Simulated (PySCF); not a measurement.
**SF2 (sulfur difluoride) at 6 levels**

Aim: a comparison of 6 runs (BHLYP/def2-TZVP, BLYP/def2-TZVP, PBE0/def2-TZVP, r2SCAN/def2-TZVP, wB97M-V/def2-TZVP, CCSD(T)/def2-TZVP) of SF2 (sulfur difluoride). The job is set up through a Python script.

The results are computed with PySCF 2.14.0.

2 further runs of the same task are left out: 2 set aside as unsound or not needed. Runs told in other sessions of the task aren't counted.

**What is known from experiment.**

Sulfur difluoride (SF$_2$), free molecule

Sulfur difluoride is a bent triatomic molecule with a singlet ground state, $\tilde{X}\,^1A_1$ [5]. The data below refer to the gas, except for one set of vibrational frequencies measured in a matrix.

Microwave spectroscopy gives an S–F bond length of $1.5921$ Å and an F–S–F angle of $98.20^\circ$, as compiled in a reference work [2]. A second compilation lists $158.8$ pm and $98^\circ$ [1]. The two lengths differ by about $0.4$ pm, while the angles agree to the nearest degree.

The electric dipole moment is tabulated as $3.50 \times 10^{-30}$ C m [3] and as $1.05$ D [4], which are the same value to the precision quoted.

For the vibrational fundamentals of the ground state, a compilation of gas-phase spectroscopy gives $840$ cm$^{-1}$ for the symmetric stretch $\nu_1$, $357$ cm$^{-1}$ for the bend $\nu_2$ and $809$ cm$^{-1}$ for the antisymmetric stretch $\nu_3$ [7]. Later high-resolution work on the gas places $\nu_3$ a few wavenumbers higher. Compiled values for the matrix-isolated molecule are $825.4$, $357.5$ and $799.2$ cm$^{-1}$ in the same order [6]. The matrix values of the two stretches are thus lower by about $15$ and $10$ cm$^{-1}$, whereas the bend is almost unchanged. Anharmonicity puts the observed stretching fundamentals below the corresponding harmonic frequencies, by roughly $10$ cm$^{-1}$.

Three $5p$ Rydberg states have been observed by mass-selective (3+1) resonance-enhanced multiphoton ionization of $^{32}$SF$_2$, made by a pulsed discharge through SF$_6$ and argon in a molecular beam [5]. Their 0–0 band origins, given as three-photon energies above the vibrationless level of the ground state, are $71837$ cm$^{-1}$ for $\tilde{K}(5p_1)$, $72134$ cm$^{-1}$ for $\tilde{L}(5p_2)$ and $72336$ cm$^{-1}$ for $\tilde{M}(5p_3)$ [5]. These are energies between vibrational levels, and neither vertical excitation energies nor maxima of one-photon absorption. The symmetric S–F stretch, read from the band intervals of each progression, is $915$ cm$^{-1}$ in $\tilde{K}$, $912$ cm$^{-1}$ in $\tilde{L}$ and $926$ cm$^{-1}$ in $\tilde{M}$ [5]. These three frequencies describe the excited states and are to be compared with calculations on those states, not on the ground state.

Sources

[1] a printed reference work, on bonding and geometry of period 3 fluorides
[2] a printed reference work, on gas-phase molecular structures of inorganic molecules
[3] a printed reference work, on dipole and quadrupole moments of gas molecules
[4] a printed reference work, on electric dipole moments of small molecules
[5] "Observation of the 5p Rydberg states of sulfur difluoride radical by resonance-enhanced multiphoton ionization spectroscopy" (2008, arXiv:0808.1200)
[6] a printed reference work, on vibrational frequencies of triatomic metal halide molecules
[7] a printed reference work, on vibrational frequencies of triatomic metal halides

The runs below aren't set against these values.

### 1 The structure to begin with

The species is SF2 (3 atoms), meant as a singlet with charge 0. As SMILES, `FSF`. Geometry: relaxed at GFN2-xTB.

Bond lengths: F1–S2 1.632 Å, S2–F3 1.632 Å. Angles: F1–S2–F3 97.2°.

### 2 A single-point energy at BHLYP/def2-TZVP (run 1)

The input, calc.py:

```python
from pyscf import gto, dft

mol = gto.Mole()
mol.atom = 'F 0.454740 1.131520 0.375070; S -0.626960 0.131720 -0.328340; F 0.172220 -1.263230 -0.046730'
mol.basis = 'def2-tzvp'
mol.verbose = 3
mol.max_memory = 1860
mol.build()

mf = dft.RKS(mol, xc='bhandhlyp')
mf.grids.level = 5
mf.conv_tol = 1e-10
mf.kernel()
if not mf.converged:
    mf = mf.newton().run(mf.mo_coeff, mf.mo_occ)

e_final = mf.e_tot
print('E(%s) = %.9f' % ('BHLYP', e_final))
```

Command:

```sh
$ OMP_NUM_THREADS=1 python calc.py
```

Log:

```text
converged SCF energy = -597.84684641043
E(BHLYP) = -597.846846410
```

Run time: 9.3 s. Hardware: 1 thread of Arm Neoverse V2, shared host; peak memory 0.49 GiB.

### 3 A single-point energy at BLYP/def2-TZVP (run 2)

The input, calc.py:

```python
# sulfur difluoride
from pyscf import gto, dft

mol = gto.M(
    atom='''
F      0.859334     2.138263     0.708780
S     -1.184783     0.248915    -0.620473
F      0.325449    -2.387159    -0.088307
''',
    charge=0,
    verbose=3,
    max_memory=1860,
    unit='bohr',
    basis='def2-tzvp',
)

mf = dft.RKS(mol, xc='blyp')
mf.grids.level = 5
mf.conv_tol = 1e-10
mf.kernel()
if not mf.converged:
    mf = mf.newton().run(mf.mo_coeff, mf.mo_occ)

e_final = mf.e_tot
print(f'total energy: {e_final:.8f} hartree')
```

Command:

```sh
$ OMP_NUM_THREADS=1 python calc.py
```

Log:

```text
converged SCF energy = -597.928630729887
total energy: -597.92863073 hartree
```

Run time: 9 s. Hardware: 1 thread of Arm Neoverse V2, shared host; peak memory 0.49 GiB.

### 4 A single-point energy at PBE0/def2-TZVP (run 3)

The input, input.py:

```python
from pyscf import gto, dft

mol = gto.M(
    atom='''
F      0.859334     2.138263     0.708780
S     -1.184783     0.248915    -0.620473
F      0.325449    -2.387159    -0.088307
''',
    charge=0,
    spin=0,
    max_memory=1860,
    verbose=3,
    unit='bohr',
    basis='def2-tzvp',
)

calc0 = dft.RKS(mol, xc='pbe0')
calc0.grids.level = 5
calc0.conv_tol = 1e-10
calc0.kernel()
if not calc0.converged:
    calc0 = calc0.newton().run(calc0.mo_coeff, calc0.mo_occ)

etot = calc0.e_tot
print(f'total energy: {etot:.8f} hartree')
```

Command:

```sh
$ OMP_NUM_THREADS=1 python input.py
```

Log:

```text
converged SCF energy = -597.598878360521
total energy: -597.59887836 hartree
```

It took 9.6 s on 1 thread of Arm Neoverse V2, shared host; peak memory 0.49 GiB.

Runs 4 to 5 aren't shown in full; the table further down has their settings and results.

### 5 A single-point energy at CCSD(T)/def2-TZVP (run 6)

The input, mol.xyz:

```xyz
3

F      0.454740     1.131520     0.375070
S     -0.626960     0.131720    -0.328340
F      0.172220    -1.263230    -0.046730
```

The input, job.py:

```python
# sulfur difluoride
from pyscf import gto, scf, cc

mol = gto.M(
    atom='mol.xyz',
    verbose=3,
    charge=0,
    basis='def2-tzvp',
    max_memory=1860,
)

mf = scf.RHF(mol)
mf.conv_tol = 1e-10
mf.kernel()
if not mf.converged:
    mf = mf.newton().run(mf.mo_coeff, mf.mo_occ)

mycc = cc.CCSD(mf, frozen=7)
mycc.kernel()
e_t = mycc.ccsd_t()
etot = mycc.e_tot + e_t
print('Final energy', etot)
```

Command:

```sh
$ OMP_NUM_THREADS=1 python job.py
```

Log:

```text
converged SCF energy = -596.443866024637
E(CCSD) = -597.1290146504274  E_corr = -0.6851486257906689
CCSD(T) correction = -0.0245574671296722
Final energy -597.153572117557
```

It took 39 s on 1 thread of Arm Neoverse V2, shared host; peak memory 0.57 GiB.

### 6 All runs side by side

| run | level | nlc grid | integration grid | energy (Eh) | dipole moment (D) of the reference | HOMO energy (eV) | LUMO energy (eV) | wall time |
| --- | --- | --- | --- | --- | --- | --- | --- | --- |
| 1 | BHLYP/def2-TZVP | – | 5 | -597.846846 | 1.59 | -8.91 | -0.98 | 9.3 s |
| 2 | BLYP/def2-TZVP | – | 5 | -597.928631 | 1.26 | -5.82 | -3.11 | 9 s |
| 3 | PBE0/def2-TZVP | – | 5 | -597.598878 | 1.35 | -7.45 | -2.15 | 9.6 s |
| 4 | r2SCAN/def2-TZVP | – | 5 | -597.818625 | 1.21 | -6.22 | -3.05 | 19 s |
| 5 | wB97M-V/def2-TZVP | 1 | 5 | -597.865181 | 1.45 | -9.76 | 0.17 | 38 s |
| 6 | CCSD(T)/def2-TZVP | – | – | -597.153572 | 1.76 | -11.10 | 2.01 | 39 s |

### 7 Outcome

```
                                          quantity          value
                               run 6: total energy  -597.15357 Eh
       run 6: dipole moment (Hartree–Fock density)         1.76 D
        run 6: HOMO energy (Hartree–Fock orbitals)      -11.10 eV
        run 6: LUMO energy (Hartree–Fock orbitals)        2.01 eV
      run 6: HOMO–LUMO gap (Hartree–Fock orbitals)       13.11 eV
run 6: correlation energy (7 core orbitals frozen)     -709.7 mEh
                             run 6: (T) correction     -24.56 mEh
                              run 6: T1 diagnostic          0.015
```

What this shows: Over runs 1, 2, 3, 4, 5 the dipole moment (its size) runs from 1.21 D (r2SCAN/def2-TZVP) to 1.59 D (BHLYP/def2-TZVP). Over runs 1, 2, 3, 4, 5 the HOMO–LUMO gap runs from 2.70 eV (BLYP/def2-TZVP) to 9.93 eV (wB97M-V/def2-TZVP). Totals of different functionals can't be ranked against each other. All runs together took 2.1 min, the longest 39 s.
